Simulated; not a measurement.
# KCl: optics and band edges, part 2 of 3

Aim: levels on a fine mesh, and what follows from them: optical spectra of independent particles, band edges or the Fermi surface. Runs: cell and atoms relaxed (PAW); reference run (PAW); unstrained (PAW); all lengths changed by -0.5 % (PAW); all lengths changed by +0.5 % (PAW); z strained by -0.5 %, x and y held (PAW); z strained by +0.5 %, x and y held (PAW); equal xy, yz and zx engineering shears of -0.5 % (PAW); equal xy, yz and zx engineering shears of +0.5 % (PAW); atom 1 moved by (0.010, 0.010, 0.010) Å (PAW); atom 1 moved by (-0.010, -0.010, -0.010) Å (PAW).

DFT PBEsol. Earlier steps stand in the parts before.

## (3) Reference run, fine mesh, PAW

input.yaml reads:

```yaml
crystal:
  lattice:
    - [0.0, 3.12127806511, 3.12127806511]
    - [3.12127806511, 0.0, 3.12127806511]
    - [3.12127806511, 3.12127806511, 0.0]
  atoms:
    - { symbol: K, position: [0.0, 0.0, 0.0] }
    - { symbol: Cl, position: [0.5, 0.5, 0.5] }
kpoints:
  mp_grid: { grid: [8, 8, 8] }
scf:
  occupations: { method: fixed }
hamiltonian:
  xc: pbesol
  pseudopotentials: { kind: paw }
output:
  forces: true
  stress: true
  eigenvalues: true
  eigenstates:
    nscf_kmesh: { grid: [12, 12, 12] }
    de_dk: true
    e_range: [-9, 15.10365988882]
  optics:
    e_range: [0, 30]
    de: 0.2
    sigma: 0.25
    bands: { spectra_wanted_up_to: 30 }
    nscf_kmesh: { grid: [12, 12, 12] }
checkpoint:
  write: ck
  write_wavefunctions: false
```

Launch:

```
dft run input.yaml --threads 1 --pin off --max-ram 3072MiB --backend cpu --events-out ev --progress --plain --runs-dir out
```

Log:

```text
[... 7 set-up lines as earlier in the session ...]
Crystal: 2 atoms, lattice volume = 60.817 Å³
Basis set: ecut = 420 eV, 1243 PW (Γ), exchange–correlation on 60×60×60 points (8 copies of the dense FFT grid, shifted against one another)
Bands: 12, of which v1, the nominal top of the filled ones, is band 8 counted from 1 (7 counted from 0)
[... 1 set-up line as earlier in the session ...]
Space group: Fm-3m (ITA 225), of the structure as read, at distance tolerance 3.9e-5 Å
k-points: 29 of 512
[... 10 set-up lines as earlier in the session ...]
SCF iter   1: F=—  HF=-2580.744332 eV  |F-HF|=—  |Δ(HF+E_count)|=         —  Δρ=3.09e-3  dr2=7.71e-3  ethr=1.77e-3  ⟨swp⟩=4.6  Hψ=1874  notcnv=0  defer=53
preconditioner: auto → none  [insulator: Δε(μ)=5.038 eV  Ē_g=15.150 eV  n_scr=14 (ndim 8)  ℏωp=17.8 eV  f_vac=0.077  ε∞_Penn≈2.4]
SCF iter   2: F=—  HF=-2580.741207 eV  |F-HF|=—  |Δ(HF+E_count)|=   3.12e-3  Δρ=9.58e-4  dr2=2.76e-4  ethr=4.82e-5  ⟨swp⟩=2.6  Hψ=795  notcnv=0  defer=56
SCF iter   3: F=—  HF=-2580.741167 eV  |F-HF|=—  |Δ(HF+E_count)|=   4.00e-5  Δρ=3.63e-4  dr2=3.53e-5  ethr=1.72e-6  ⟨swp⟩=3.0  Hψ=498  notcnv=0  defer=55
SCF iter   4: F=—  HF=-2580.741168 eV  |F-HF|=—  |Δ(HF+E_count)|=   5.02e-7  Δρ=4.70e-5  dr2=7.22e-7  ethr=2.20e-7  ⟨swp⟩=1.0  Hψ=355  notcnv=0  defer=1
SCF iter   5: F=—  HF=-2580.741169 eV  |F-HF|=—  |Δ(HF+E_count)|=   9.00e-7  Δρ=4.95e-6  dr2=1.83e-8  ethr=4.51e-9  ⟨swp⟩=2.0  Hψ=514  notcnv=0
SCF iter   6: F=—  HF=-2580.741169 eV  |F-HF|=—  |Δ(HF+E_count)|=   1.34e-8  Δρ=1.82e-6  dr2=1.80e-9  ethr=1.14e-10  ⟨swp⟩=2.1  Hψ=553  notcnv=0
SCF iter   7: F=—  HF=-2580.741169 eV  |F-HF|=—  |Δ(HF+E_count)|=  2.26e-10  Δρ=3.11e-7  dr2=3.84e-11  ethr=1.13e-11  ⟨swp⟩=2.0  Hψ=434  notcnv=0
SCF iter   8: F=-2580.741169 eV  HF=-2580.741169 eV  |F-HF|=9.09e-13  |Δ(HF+E_count)|=  9.09e-12  Δρ=7.02e-8  dr2=2.86e-12  ethr=1.00e-12  ⟨swp⟩=6.4  Hψ=1941  notcnv=0
SCF 1 converged in 8 iterations: F = -2580.741169 eV  dr2 = 2.86e-12
NSCF: frozen V_eff on 72 k-points
Optics k sum: 0 of 72 k-points
[...]
NSCF: frozen V_eff on 1 k-points
NSCF: frozen V_eff on 72 k-points
output.optics: what the bands over the 54 summed would add to eps1, eps2 and the energy-loss function is held between a lower and an upper bound (5 Lanczos steps). eps1, eps2 and their loss function (loss_summed_bands) are given on every row as the summed bands alone make them. Along an axis, on a row where the two bounds hold the loss function to about 1 % of the greater of itself and 0.5 % of |1/eps|, its cell (loss_completed) is given, with the completed eps1 and eps2 that it is formed of (a cell that is left empty reads nan in the table and null in the record). The two bounds hold it so along every axis on all 151 rows up to 30.000 eV. The run works to bound the rows up to 30.000 eV and no higher ones: a peak of the loss function over that energy may be left empty with no warning. To have the run work for it, set output.optics.bands.spectra_wanted_up_to to a higher energy. perfect_screening_sum, loss_f_sum_n_eff and, beside carriers, perfect_screening_limit are those of loss_summed_bands: over the bounded function the two sums would run over rows that are not all bounded, and lack what the bands left out lay past the top of the energy grid. Bounded is said of the bands left out alone, which are those that the basis at basis.ecutwfc holds: it says nothing of that cutoff, of the k-point mesh, of what the sum inside its cells errs by (eps2_relative_error), of the factors of all_electron_strengths, nor of how far the SCF is converged. The bands left out are taken at the k-points, and what their mean over the points' cells stands off that by is in neither bound: the run's estimate of it, which the test of a row counts in, is 0.01 % of |eps| at the most among the values given; where the mean stood off by over 0.5 % the points' spread read 0.1 to 3 times that
SCF converged after 8 iterations
Free energy (F): -2580.741169 eV
Harris-Foulkes:  -2580.741169 eV  (|F-HF|=9.09e-13)
Internal energy: -2580.741169 eV  (E = F + TS)
E sigma→0 (E₀):  -2580.741169 eV
Fermi energy:    0.948801 eV
--- Per-component energies (eV) ---
  E_band       = -128.954567
  E_kinetic    = 415.453844
  E_local      = -824.360032  (includes V_loc(G=0)·N_el)
  E_nonlocal   = 42.423380
  E_hartree    = 275.017034
  E_xc         = -240.029961
  E_vxc        = -285.790913  (∫ρ·V_xc dr)
  E_paw        = -1403.639433  (= ΣΔE_a)
  E_vpaw       = -26.714985  (= ΣTr[D̂ρ^β])
  E_aug_tail   = 0.000090  (compensation charges beyond the density's cutoff)
  E_ewald      = -845.792408
  E_core_change = 0.186317  (= ΣΔE_core)
  E_smearing   = -0.000000  (= −TS)
  E_closure    = -0.000000  (closes the sum)
  Σ components = -2580.741169   (vs F -2580.741169, Δ=0.00e0)
--- Forces (eV/Å), atoms counted from 1 ---
  atom   1  K     -0.00000000    -0.00000000     0.00000000
  atom   2  Cl     0.00000000    -0.00000000    -0.00000000
  max |Σ_I F_I| component: 1.68e-29 eV/Å
--- Stress (GPa, compression-positive) ---
        0.010300       0.000000       0.000000
        0.000000       0.010300      -0.000000
       -0.000000      -0.000000       0.010300
  P = ⅓ Tr σ = 0.0103 GPa (0.103 kbar)
--- Band table (eV; the first three rows and the last of 29) ---
  k-point 0: bands = ["-26.0342", "-11.1704", "-9.5638", "-9.5638", "-9.5638", "0.9488", "0.9488", "0.9488", "6.0525", "9.2335", "9.2335", "9.2335"]
  k-point 1: bands = ["-26.0324", "-11.2019", "-9.5653", "-9.5653", "-9.5239", "0.7434", "0.8934", "0.8934", "6.4409", "9.1079", "9.4345", "9.4345"]
  k-point 2: bands = ["-26.0280", "-11.2727", "-9.5689", "-9.5689", "-9.4324", "0.3182", "0.7649", "0.7649", "7.3404", "9.0155", "10.0053", "10.0053"]
  k-point 28: bands = ["-26.0179", "-11.1627", "-9.6769", "-9.6769", "-9.4707", "0.4253", "0.4504", "0.4504", "8.8827", "8.8827", "10.3868", "10.8205"]
--- Fermi surface from the table of eigenstates not read: on its mesh, or on one of the eight of every second point, the electrons fill whole bands (an insulator's do; a metal wants a denser output.eigenstates.nscf_kmesh) ---
```

It took 31 s on 1 thread of Arm Neoverse V1, shared host; peak memory 0.69 GiB.

Dielectric function (mesh 12×12×12, lines of 0.25 eV; smoothed further over energy, so single values depart from the program's file; independent particles, no excitons); n, R and the loss function are for light polarised along x:

| E (eV) | Re εxx | Im εxx | n | R | loss |
| --- | --- | --- | --- | --- | --- |
| 1.0 | 2.66 | 0.00 | 1.63 | 0.058 | 0.000 |
| 2.2 | 2.74 | 0.00 | 1.65 | 0.061 | 0.000 |
| 3.4 | 2.90 | 0.00 | 1.70 | 0.068 | 0.000 |
| 4.6 | 3.27 | 0.00 | 1.81 | 0.083 | 0.000 |
| 5.8 | 3.87 | 0.58 | 1.97 | 0.109 | 0.038 |
| 7.0 | 4.59 | 2.15 | 2.20 | 0.160 | 0.084 |
| 8.2 | 1.33 | 3.22 | 1.55 | 0.182 | 0.266 |
| 9.4 | 2.57 | 1.55 | 1.67 | 0.090 | 0.172 |
| 10.6 | 0.39 | 3.82 | 1.45 | 0.249 | 0.259 |
| 11.8 | -0.35 | 1.10 | 0.63 | 0.258 | 0.829 |
| 13.0 | 0.79 | 0.86 | 0.99 | 0.046 | 0.634 |
| 14.2 | 0.80 | 0.65 | 0.96 | 0.029 | 0.608 |
| 15.4 | 2.02 | 1.79 | 1.54 | 0.093 | 0.245 |
| 16.6 | 0.50 | 0.87 | 0.87 | 0.072 | 0.863 |
| 17.8 | 1.04 | 0.91 | 1.10 | 0.039 | 0.475 |
| 19.0 | 0.85 | 1.03 | 1.04 | 0.056 | 0.579 |
| 20.2 | 1.65 | 1.62 | 1.41 | 0.081 | 0.304 |
| 21.4 | -0.17 | 1.51 | 0.82 | 0.211 | 0.654 |
| 22.6 | -0.53 | 1.29 | 0.66 | 0.291 | 0.664 |
| 23.8 | -0.19 | 0.76 | 0.55 | 0.242 | 1.233 |
| 25.0 | 0.16 | 0.16 | 0.44 | 0.167 | 3.178 |
| 26.2 | 0.07 | 0.30 | 0.43 | 0.204 | 3.152 |
| 27.4 | 0.32 | 0.07 | 0.57 | 0.076 | 0.616 |
| 28.6 | 0.54 | 0.07 | 0.73 | 0.024 | 0.224 |
| 29.8 | 0.51 | 0.20 | 0.73 | 0.031 | 0.655 |

On the fine mesh the gap is 5.104 eV and the least direct gap 5.104 eV.

## (4) Reference run, band extrema, PAW

input.yaml reads:

```yaml
crystal:
  lattice:
    - [0.0, 3.12127806511, 3.12127806511]
    - [3.12127806511, 0.0, 3.12127806511]
    - [3.12127806511, 3.12127806511, 0.0]
  atoms:
    - { symbol: K, position: [0.0, 0.0, 0.0] }
    - { symbol: Cl, position: [0.5, 0.5, 0.5] }
kpoints:
  mp_grid: { grid: [8, 8, 8] }
scf:
  occupations: { method: fixed }
hamiltonian:
  xc: pbesol
  pseudopotentials: { kind: paw }
output:
  eigenstates:
    kpoints:
      - [0.0, 0.0, 0.0]
      - [0.0, 0.002483834, 0.002483834]
      - [0.0, 0.004967668, 0.004967668]
      - [0.0, 0.009935337, 0.009935337]
      - [0.002483834, 0.0, 0.002483834]
      - [0.004967668, 0.0, 0.004967668]
      - [0.009935337, 0.0, 0.009935337]
      - [0.002483834, 0.002483834, 0.0]
      - [0.004967668, 0.004967668, 0.0]
      - [0.009935337, 0.009935337, 0.0]
      - [0.001756336, 0.001756336, 0.003512672]
      - [0.003512672, 0.003512672, 0.007025344]
      - [0.007025344, 0.007025344, 0.014050688]
      - [0.002868085, 0.002868085, 0.002868085]
      - [0.005736169, 0.005736169, 0.005736169]
      - [0.011472339, 0.011472339, 0.011472339]
      - [-0.001014021, -0.001014021, 0.002028042]
      - [-0.002028042, -0.002028042, 0.004056084]
      - [-0.004056084, -0.004056084, 0.008112168]
      - [0.0, 0.0, 0.0]
      - [0.0, 0.002483834, 0.002483834]
      - [0.0, 0.004967668, 0.004967668]
      - [0.0, 0.009935337, 0.009935337]
      - [0.002483834, 0.0, 0.002483834]
      - [0.004967668, 0.0, 0.004967668]
      - [0.009935337, 0.0, 0.009935337]
      - [0.002483834, 0.002483834, 0.0]
      - [0.004967668, 0.004967668, 0.0]
      - [0.009935337, 0.009935337, 0.0]
      - [0.001756336, 0.001756336, 0.003512672]
      - [0.003512672, 0.003512672, 0.007025344]
      - [0.007025344, 0.007025344, 0.014050688]
      - [0.002868085, 0.002868085, 0.002868085]
      - [0.005736169, 0.005736169, 0.005736169]
      - [0.011472339, 0.011472339, 0.011472339]
      - [-0.001014021, -0.001014021, 0.002028042]
      - [-0.002028042, -0.002028042, 0.004056084]
      - [-0.004056084, -0.004056084, 0.008112168]
    de_dk: true
    e_range: [-3, 8.103661603707]
checkpoint:
  read: ck
  post_process_only: true
```

Launch:

```
dft run input.yaml --threads 1 --pin off --max-ram 3072MiB --backend cpu --events-out ev --progress --plain --runs-dir out
```

Log, shortened:

```text
basis.xc_grid: this run sums the functional at the earlier run's level, 2; the deck as this run reads it gives 1
[...]
[... 4 set-up lines as earlier in the session ...]
[...]
Crystal: 2 atoms, lattice volume = 60.817 Å³
[...]
Frozen density: held to its close (this run's Kohn–Sham map moves it by 0.995 times the closing residual that it is held to, a close tighter than 2.5e-8 e/Å³ being held as that figure; up to 4 times is held)
Free energy (F): -2580.741169 eV
[...]
E sigma→0 (E₀):  -2580.741169 eV
Fermi energy:    0.948801 eV
[...]
--- Band table (eV; the first three rows and the last of 29) ---
  k-point 0: bands = ["-26.0342", "-11.1704", "-9.5638", "-9.5638", "-9.5638", "0.9488", "0.9488", "0.9488", "6.0525", "9.2335", "9.2335", "9.2335"]
[...]
```

Run time: 2.1 s. Hardware: 1 thread of Arm Neoverse V1, shared host; peak memory 0.25 GiB.

Band extrema and masses (electron masses, negative for holes; branches count from the edge):

| side | k | valleys | level (eV) | direction | branch | mass |
| --- | --- | --- | --- | --- | --- | --- |
| conduction | Γ | 1 | 5.104 | 100 | 1 | 0.435 |
| conduction | Γ | 1 | 5.104 | 010 | 1 | 0.435 |
| conduction | Γ | 1 | 5.104 | 001 | 1 | 0.435 |
| conduction | Γ | 1 | 5.104 | 110 | 1 | 0.435 |
| conduction | Γ | 1 | 5.104 | 111 | 1 | 0.435 |
| valence | Γ | 1 | 0.000 | 100 | 1 | -4.880 |
| valence | Γ | 1 | 0.000 | 100 | 2 | -4.880 |
| valence | Γ | 1 | 0.000 | 100 | 3 | -0.664 |
| valence | Γ | 1 | 0.000 | 010 | 1 | -4.880 |
| valence | Γ | 1 | 0.000 | 010 | 2 | -4.880 |
| valence | Γ | 1 | 0.000 | 010 | 3 | -0.664 |
| valence | Γ | 1 | 0.000 | 001 | 1 | -4.880 |
| valence | Γ | 1 | 0.000 | 001 | 2 | -4.880 |
| valence | Γ | 1 | 0.000 | 001 | 3 | -0.664 |
| valence | Γ | 1 | 0.000 | 110 | 1 | -4.880 |
| valence | Γ | 1 | 0.000 | 110 | 2 | -2.581 |
| valence | Γ | 1 | 0.000 | 110 | 3 | -0.756 |
| valence | Γ | 1 | 0.000 | 111 | 1 | -3.062 |
| valence | Γ | 1 | 0.000 | 111 | 2 | -3.062 |
| valence | Γ | 1 | 0.000 | 111 | 3 | -0.792 |

## (5) Unstrained, PAW

input.yaml reads:

```yaml
crystal:
  lattice:
    - [0.0, 3.12127806511, 3.12127806511]
    - [3.12127806511, 0.0, 3.12127806511]
    - [3.12127806511, 3.12127806511, 0.0]
  atoms:
    - { symbol: K, position: [0.0, 0.0, 0.0] }
    - { symbol: Cl, position: [0.5, 0.5, 0.5] }
kpoints:
  mp_grid: { grid: [8, 8, 8] }
scf:
  occupations: { method: fixed }
  convergence: { dr2_threshold: 1.0e-10 }
hamiltonian:
  xc: pbesol
  pseudopotentials: { kind: paw }
output:
  forces: true
  stress: true
  eigenstates:
    kpoints:
      - [0.0, 0.0, 0.0]
      - [-0.5, 0.0, -0.5]
      - [0.0, -0.5, -0.5]
      - [-0.5, -0.5, 0.0]
      - [-0.5, 0.0, 0.0]
      - [0.0, -0.5, 0.0]
      - [0.0, 0.0, -0.5]
      - [-0.5, -0.5, -0.5]
  eigenvalues: true
```

Launch:

```
dft run input.yaml --threads 1 --pin off --max-ram 3072MiB --backend cpu --events-out ev --progress --plain --runs-dir out
```

Log, shortened:

```text
[...]
[... 4 set-up lines as earlier in the session ...]
[...]
Crystal: 2 atoms, lattice volume = 60.817 Å³
Basis set: ecut = 420 eV, 1243 PW (Γ), exchange–correlation on 60×60×60 points (8 copies of the dense FFT grid, shifted against one another)
[...]
  atom   2  Cl     0.00000000    -0.00000000     0.00000000
[...]
--- Stress (GPa, compression-positive) ---
        0.010298       0.000000       0.000000
        0.000000       0.010298       0.000000
       -0.000000       0.000000       0.010298
  P = ⅓ Tr σ = 0.0103 GPa (0.103 kbar)
--- Band table (eV; the first three rows and the last of 29) ---
  k-point 0: bands = ["-26.0342", "-11.1704", "-9.5638", "-9.5638", "-9.5638", "0.9488", "0.9488", "0.9488", "6.0525", "9.2335", "9.2335", "9.2335"]
[...]
```

Wall time 1.9 s (1 thread of Arm Neoverse V1, shared host); peak memory 0.29 GiB.

Gap on the 8×8×8 mesh: 5.1037 eV.

## (6) All lengths changed by -0.5 %, PAW

Edit input.yaml of step 5 so:

```diff
@@ -2,5 +2,5 @@
   lattice:
-    - [0.0, 3.12127806511, 3.12127806511]
-    - [3.12127806511, 0.0, 3.12127806511]
-    - [3.12127806511, 3.12127806511, 0.0]
+    - [0.0, 3.10567167479, 3.10567167479]
+    - [3.10567167479, 0.0, 3.10567167479]
+    - [3.10567167479, 3.10567167479, 0.0]
   atoms:
```

Launch:

```
dft run input.yaml --threads 1 --pin off --max-ram 3072MiB --backend cpu --events-out ev --progress --plain --runs-dir out
```

Log, shortened:

```text
[...]
[... 4 set-up lines as earlier in the session ...]
[...]
Crystal: 2 atoms, lattice volume = 59.910 Å³
Basis set: ecut = 420 eV, 1211 PW (Γ), exchange–correlation on 60×60×60 points (8 copies of the dense FFT grid, shifted against one another)
[...]
  atom   2  Cl     0.00000000    -0.00000000    -0.00000000
[...]
--- Stress (GPa, compression-positive) ---
        0.298844      -0.000000       0.000000
        0.000000       0.298844      -0.000000
        0.000000      -0.000000       0.298844
  P = ⅓ Tr σ = 0.2988 GPa (2.988 kbar)
--- Band table (eV; the first three rows and the last of 29) ---
  k-point 0: bands = ["-25.8953", "-11.0848", "-9.4253", "-9.4253", "-9.4253", "1.0527", "1.0527", "1.0527", "6.2058", "9.3408", "9.3408", "9.3408"]
[...]
```

Wall time 1.7 s (1 thread of Arm Neoverse V1, shared host); peak memory 0.29 GiB.

Gap on the 8×8×8 mesh: 5.1531 eV.

## (7) All lengths changed by +0.5 %, PAW

Edit input.yaml of step 6 so:

```diff
@@ -2,5 +2,5 @@
   lattice:
-    - [0.0, 3.10567167479, 3.10567167479]
-    - [3.10567167479, 0.0, 3.10567167479]
-    - [3.10567167479, 3.10567167479, 0.0]
+    - [0.0, 3.13688445544, 3.13688445544]
+    - [3.13688445544, 0.0, 3.13688445544]
+    - [3.13688445544, 3.13688445544, 0.0]
   atoms:
```

Launch:

```
dft run input.yaml --threads 1 --pin off --max-ram 3072MiB --backend cpu --events-out ev --progress --plain --runs-dir out
```

Log, shortened:

```text
[...]
[... 4 set-up lines as earlier in the session ...]
[...]
Crystal: 2 atoms, lattice volume = 61.734 Å³
Basis set: ecut = 420 eV, 1243 PW (Γ), exchange–correlation on 60×60×60 points (8 copies of the dense FFT grid, shifted against one another)
[...]
  atom   2  Cl     0.00000000    -0.00000000     0.00000000
[...]
--- Stress (GPa, compression-positive) ---
       -0.256174       0.000000       0.000000
        0.000000      -0.256174       0.000000
        0.000000       0.000000      -0.256174
  P = ⅓ Tr σ = -0.2562 GPa (-2.562 kbar)
--- Band table (eV; the first three rows and the last of 29) ---
  k-point 0: bands = ["-26.1710", "-11.2539", "-9.7002", "-9.7002", "-9.7002", "0.8476", "0.8476", "0.8476", "5.9030", "9.1280", "9.1280", "9.1280"]
[...]
```

Run time: 2 s. Hardware: 1 thread of Arm Neoverse V1, shared host; peak memory 0.29 GiB.

Gap on the 8×8×8 mesh: 5.0554 eV.

## (8) Z strained by -0.5 %, x and y held, PAW

Edit input.yaml of step 7 so:

```diff
@@ -2,5 +2,5 @@
   lattice:
-    - [0.0, 3.13688445544, 3.13688445544]
-    - [3.13688445544, 0.0, 3.13688445544]
-    - [3.13688445544, 3.13688445544, 0.0]
+    - [0.0, 3.12127806511, 3.10567167479]
+    - [3.12127806511, 0.0, 3.10567167479]
+    - [3.12127806511, 3.12127806511, 0.0]
   atoms:
```

Launch:

```
dft run input.yaml --threads 1 --pin off --max-ram 3072MiB --backend cpu --events-out ev --progress --plain --runs-dir out
```

Log, shortened:

```text
[...]
[... 4 set-up lines as earlier in the session ...]
[...]
Crystal: 2 atoms, lattice volume = 60.513 Å³
Basis set: ecut = 420 eV, 1235 PW (Γ), exchange–correlation on 60×60×60 points (8 copies of the dense FFT grid, shifted against one another)
[...]
  atom   2  Cl     0.00000000     0.00000000     0.00000000
[...]
--- Stress (GPa, compression-positive) ---
        0.041299       0.000000       0.000000
        0.000000       0.041299       0.000000
        0.000000       0.000000       0.234184
  P = ⅓ Tr σ = 0.1056 GPa (1.056 kbar)
--- Band table (eV; the first three rows and the last of 59) ---
  k-point 0: bands = ["-25.9880", "-11.1421", "-9.5182", "-9.5176", "-9.5176", "0.9818", "0.9818", "0.9859", "6.1031", "9.2579", "9.2579", "9.2918"]
[...]
```

Wall time 3.1 s (1 thread of Arm Neoverse V1, shared host); peak memory 0.32 GiB.

Gap on the 8×8×8 mesh: 5.1172 eV.

## (9) Z strained by +0.5 %, x and y held, PAW

Edit input.yaml of step 8 so:

```diff
@@ -2,4 +2,4 @@
   lattice:
-    - [0.0, 3.12127806511, 3.10567167479]
-    - [3.12127806511, 0.0, 3.10567167479]
+    - [0.0, 3.12127806511, 3.13688445544]
+    - [3.12127806511, 0.0, 3.13688445544]
     - [3.12127806511, 3.12127806511, 0.0]
```

Launch:

```
dft run input.yaml --threads 1 --pin off --max-ram 3072MiB --backend cpu --events-out ev --progress --plain --runs-dir out
```

Log, shortened:

```text
[...]
[... 4 set-up lines as earlier in the session ...]
[...]
Crystal: 2 atoms, lattice volume = 61.121 Å³
Basis set: ecut = 420 eV, 1243 PW (Γ), exchange–correlation on 60×60×60 points (8 copies of the dense FFT grid, shifted against one another)
[...]
  atom   2  Cl     0.00000000     0.00000000    -0.00000000
[...]
--- Stress (GPa, compression-positive) ---
       -0.020171       0.000000       0.000000
        0.000000      -0.020171       0.000000
        0.000000       0.000000      -0.197708
  P = ⅓ Tr σ = -0.0793 GPa (-0.793 kbar)
--- Band table (eV; the first three rows and the last of 59) ---
  k-point 0: bands = ["-26.0799", "-11.1984", "-9.6095", "-9.6095", "-9.6092", "0.9124", "0.9161", "0.9161", "6.0022", "9.1760", "9.2094", "9.2094"]
[...]
```

Wall time 3.1 s (1 thread of Arm Neoverse V1, shared host); peak memory 0.32 GiB.

Gap on the 8×8×8 mesh: 5.0861 eV.

## (10) Equal xy, yz and zx engineering shears of -0.5 %, PAW

Edit input.yaml of step 9 so:

```diff
@@ -2,5 +2,5 @@
   lattice:
-    - [0.0, 3.12127806511, 3.13688445544]
-    - [3.12127806511, 0.0, 3.13688445544]
-    - [3.12127806511, 3.12127806511, 0.0]
+    - [-0.01560639033, 3.11347486995, 3.11347486995]
+    - [3.11347486995, -0.01560639033, 3.11347486995]
+    - [3.11347486995, 3.11347486995, -0.01560639033]
   atoms:
@@ -29,2 +29,4 @@
       - [-0.5, -0.5, -0.5]
-  eigenvalues: true
+relax:
+  f_tol: 0.002
+  max_steps: 30
```

Launch:

```
dft run input.yaml --threads 1 --pin off --max-ram 3072MiB --backend cpu --events-out ev --progress --plain --runs-dir out
```

Log, shortened:

```text
[...]
[... 4 set-up lines as earlier in the session ...]
[...]
Crystal: 2 atoms, lattice volume = 60.816 Å³
Basis set: ecut = 420 eV, 1241 PW (Γ), exchange–correlation on 60×60×60 points (8 copies of the dense FFT grid, shifted against one another)
[...]
--- Band table (eV; the first three rows and the last of 65) ---
  k-point 0: bands = ["-26.0342", "-11.1702", "-9.5638", "-9.5638", "-9.5638", "0.9443", "0.9443", "0.9587", "6.0525", "9.2121", "9.2121", "9.2772"]
[...]
--- Relaxed structure (1 steps of the walk, 1 accepted, 0 SCFs on fresh bases) ---
  F+E_penalty+E_count = -2580.74107762 eV   max|allowed force component| = 5.785e-30 eV/Å
  atoms:
    - { symbol: K, position: [0.0, 0.0, 0.0] }
    - { symbol: Cl, position: [0.5, 0.5, 0.5000000000000001] }
```

It took 3.7 s on 1 thread of Arm Neoverse V1, shared host; peak memory 0.33 GiB.

Gap on the 8×8×8 mesh: 5.0938 eV.

[end of part 2 of 3]
